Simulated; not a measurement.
**CH₂F₂: energies up the ladder**

The task, for CH₂F₂: energies up the ladder.

Program: an electronic-structure code. Level of theory: the levels named in each step. These are calculated values, not measurements.

## 1. The starting structure

Bond lengths: F1–C2 1.344 Å, C2–F3 1.344 Å, C2–H4 1.099 Å, C2–H5 1.099 Å. Angles: F1–C2–F3 108.2°, F1–C2–H4 108.8°, F1–C2–H5 108.8°, F3–C2–H4 108.8°, F3–C2–H5 108.8°, H4–C2–H5 113.3°.

Coordinates:

```xyz
5

F    -1.0814   -0.2663   -0.0174
C    -0.0157    0.5490    0.0592
F     1.0948   -0.2028   -0.0332
H    -0.0232    1.0515    1.0361
H    -0.0422    1.2477   -0.7881
```

## 2. A rough first relaxation, PBE-D4/def2-SVP

input.yaml reads:

```yaml
crystal:
  periodic: [false, false, false]
  atoms:
    - { symbol: F, position_ang: [-1.08144, -0.26632, -0.01743] }
    - { symbol: C, position_ang: [-0.01574, 0.54903, 0.05924] }
    - { symbol: F, position_ang: [1.09477, -0.20276, -0.03318] }
    - { symbol: H, position_ang: [-0.02317, 1.05146, 1.03613] }
    - { symbol: H, position_ang: [-0.04218, 1.24773, -0.78807] }
basis:
  gaussian: { orbitals: def2-SVP }
hamiltonian:
  xc: pbe
  dispersion: d4
relax:
  f_tol: 0.03
  max_steps: 200
```

On the command line:

```console
dft run input.yaml --threads 2 --pin off --max-ram 5120MiB --backend cpu --events-out ev --progress --plain --runs-dir out
```

Further steps of the session: Relaxation, PBE0-D4/def2-TZVPP; Frequencies, PBE0-D4/def2-TZVPP; Single point, PBE-D4/def2-TZVPP; Single point, r2SCAN-D4/def2-TZVPP; Single point, B3LYP-D4/def2-TZVPP; Single point, wB97M-V/def2-TZVPP; Single point, B2PLYP/def2-TZVPP; Single point, LDA/def2-TZVPP; Single point, PBE0-D4/def2-SVP; Single point, PBE-D4/def2-SVP; Single point, CCSD(T)/def2-TZVPP; Single point, CCSD(T)/def2-QZVPP.

What does the calculation give? Wanted: F1–C2 at PBE0-D4/def2-TZVPP; C2–F3 at PBE0-D4/def2-TZVPP; frequencies at PBE0-D4/def2-TZVPP; energy at CCSD(T)/CBS.

As calculated:

```
                         quantity             value
      F1–C2 at PBE0-D4/def2-TZVPP           1.351 Å
      C2–F3 at PBE0-D4/def2-TZVPP           1.351 Å
frequencies at PBE0-D4/def2-TZVPP  536 to 3130 cm⁻¹
            energy at CCSD(T)/CBS      -6498.695 eV
```

In words: The geometry at PBE0-D4/def2-TZVPP gives a rotational constant A of 1.6628 cm⁻¹ for the commonest isotopes; measured is 1.639 cm⁻¹ (a printed reference work, data compilation), a miss of +1.5 %. Ground-state constants hold zero-point motion. Against the measured dipole moment of CH2F2, 1.97 D (NIST CCCBDB Release 22 (SRD 101), experimental dipoles), the calculated 1.86 D is off by -5.7 %. That is PBE0-D4/def2-TZVPP. No mode is imaginary, so the geometry is a minimum. These totals serve in differences with atoms or fragments at the same level; alone they don't rank the methods.

**Sources of the measured values.**

Difluoromethane is a near-prolate asymmetric top, and its rotational constants are A = 1.639, B = 0.354 and C = 0.309 cm⁻¹ [4]. Compiled values of the gas-phase electric dipole moment are 1.97 D [8], 1.978 D [9] and 6.54 × 10⁻³⁰ C m [7]; the last is an older value and, once converted, slightly below the other two.

Three ground-state vibrational wavenumbers come from an older compilation: 1508 cm⁻¹ for the CH₂ deformation ν₂, 1079 cm⁻¹ for the C–F stretch ν₃ and 532 cm⁻¹ for the CF₂ deformation ν₄ [12]. The ν₃ value is unusual, since this fundamental is normally placed near 1110 cm⁻¹.

The standard enthalpy of formation of the gas is given as −452.2 kJ/mol [5] and −452.3 kJ/mol [6]. An older compiled value, −106.3 kcal/mol [2], is less negative by about 7 kJ/mol. The atomization enthalpy of 420.1 kcal/mol [2] probably rests on that older value and would then be slightly too low. A static calculation leaves out the zero-point energy, roughly 20 kcal/mol, and so gives a larger atomization energy than the measured enthalpy.

The first ionisation energy is 12.71 eV [10]. Dissociative photoionization to CHF₂⁺ and a hydrogen atom has a 0 K onset of 13.060 ± 0.015 eV [1]. The C 1s binding energy, from X-ray photoelectron spectroscopy of the gas, is 296.4 ± 0.2 eV [3].

In the vacuum-ultraviolet absorption spectrum, the first band is centred on 9.28 eV, a value quoted from earlier work that compared absorption with fluorescence [11]. The second band, recorded with synchrotron radiation on commercial gas at room temperature, is most intense at 10.285 eV, above its apparent onset; it is assigned to a Rydberg state with n = 3, whereas the first band is described as largely valence in character [11]. In a reanalysed earlier spectrum, a peak at 11.732 eV is assigned, with the help of a calculation, to the 3¹B₁ valence state, which accounts for some of the peaks in the third band but not for its whole range [11]. The most intense band of the spectrum, also from earlier data, is about 2 eV wide with a broad maximum near 15.7 eV; it overlaps the band before it and is held to contain both valence and Rydberg states, so the maximum is not the energy of a single transition [11].

Sources

[1] a printed reference work, on dissociative photoionization thermochemistry of fluorinated ethenes
[2] a printed reference work, on atomization energies and formation heats of organic molecules
[3] a printed reference work, on core-level binding energies of small gas molecules
[4] a printed reference work, on rotational constants, vibrational frequencies and rotation barriers of molecules
[5] a printed reference work, on standard thermodynamic properties of carbon compounds
[6] a printed reference work, on standard thermodynamic properties of chemical substances
[7] a printed reference work, on molecular polarisabilities and hyperpolarisabilities of small molecules
[8] a printed reference work, on gas-phase electric dipole moments of small molecules
[9] a printed reference work, on electric dipole moments of small molecules
[10] a printed reference work, on gas-phase proton affinities and ionisation energies
[11] "The valence and Rydberg states of difluoromethane: A combined experimental vacuum ultraviolet spectrum absorption and theoretical study by ab initio configuration interaction and density functional computations" (2023, arXiv:2307.13354)
[12] a printed reference work, on photoelectron spectra of fluoromethanes and halogenated ethane

A printed reference work, data compilation reports, for the gas of CH2F2: rotational constant 1.639 cm⁻¹.

From NIST CCCBDB Release 22 (SRD 101), experimental dipoles, for the gas of CH2F2: dipole moment 1.97 D.

Timing: 13 of the runs behind this (inputs of 5 atoms) took 1.4 to 52 s of wall time each (median 4.1 s), on 2 threads of Arm Neoverse N1 or Intel Xeon at 2.5 GHz (Skylake/Cascade Lake). Of these: PBE-D4/def2-SVP single point, 1.4 s; LDA/def2-TZVPP single point, 1.8 s; B3LYP-D4/def2-TZVPP single point, 2.6 s; wB97M-V/def2-TZVPP single point, 6.8 s; PBE0-D4/def2-TZVPP relaxation, 11 s; CCSD(T)/def2-QZVPP single point, 52 s. The times give a sense of scale, and aren't a controlled comparison. The hosts were shared with other jobs. The program was a development build.
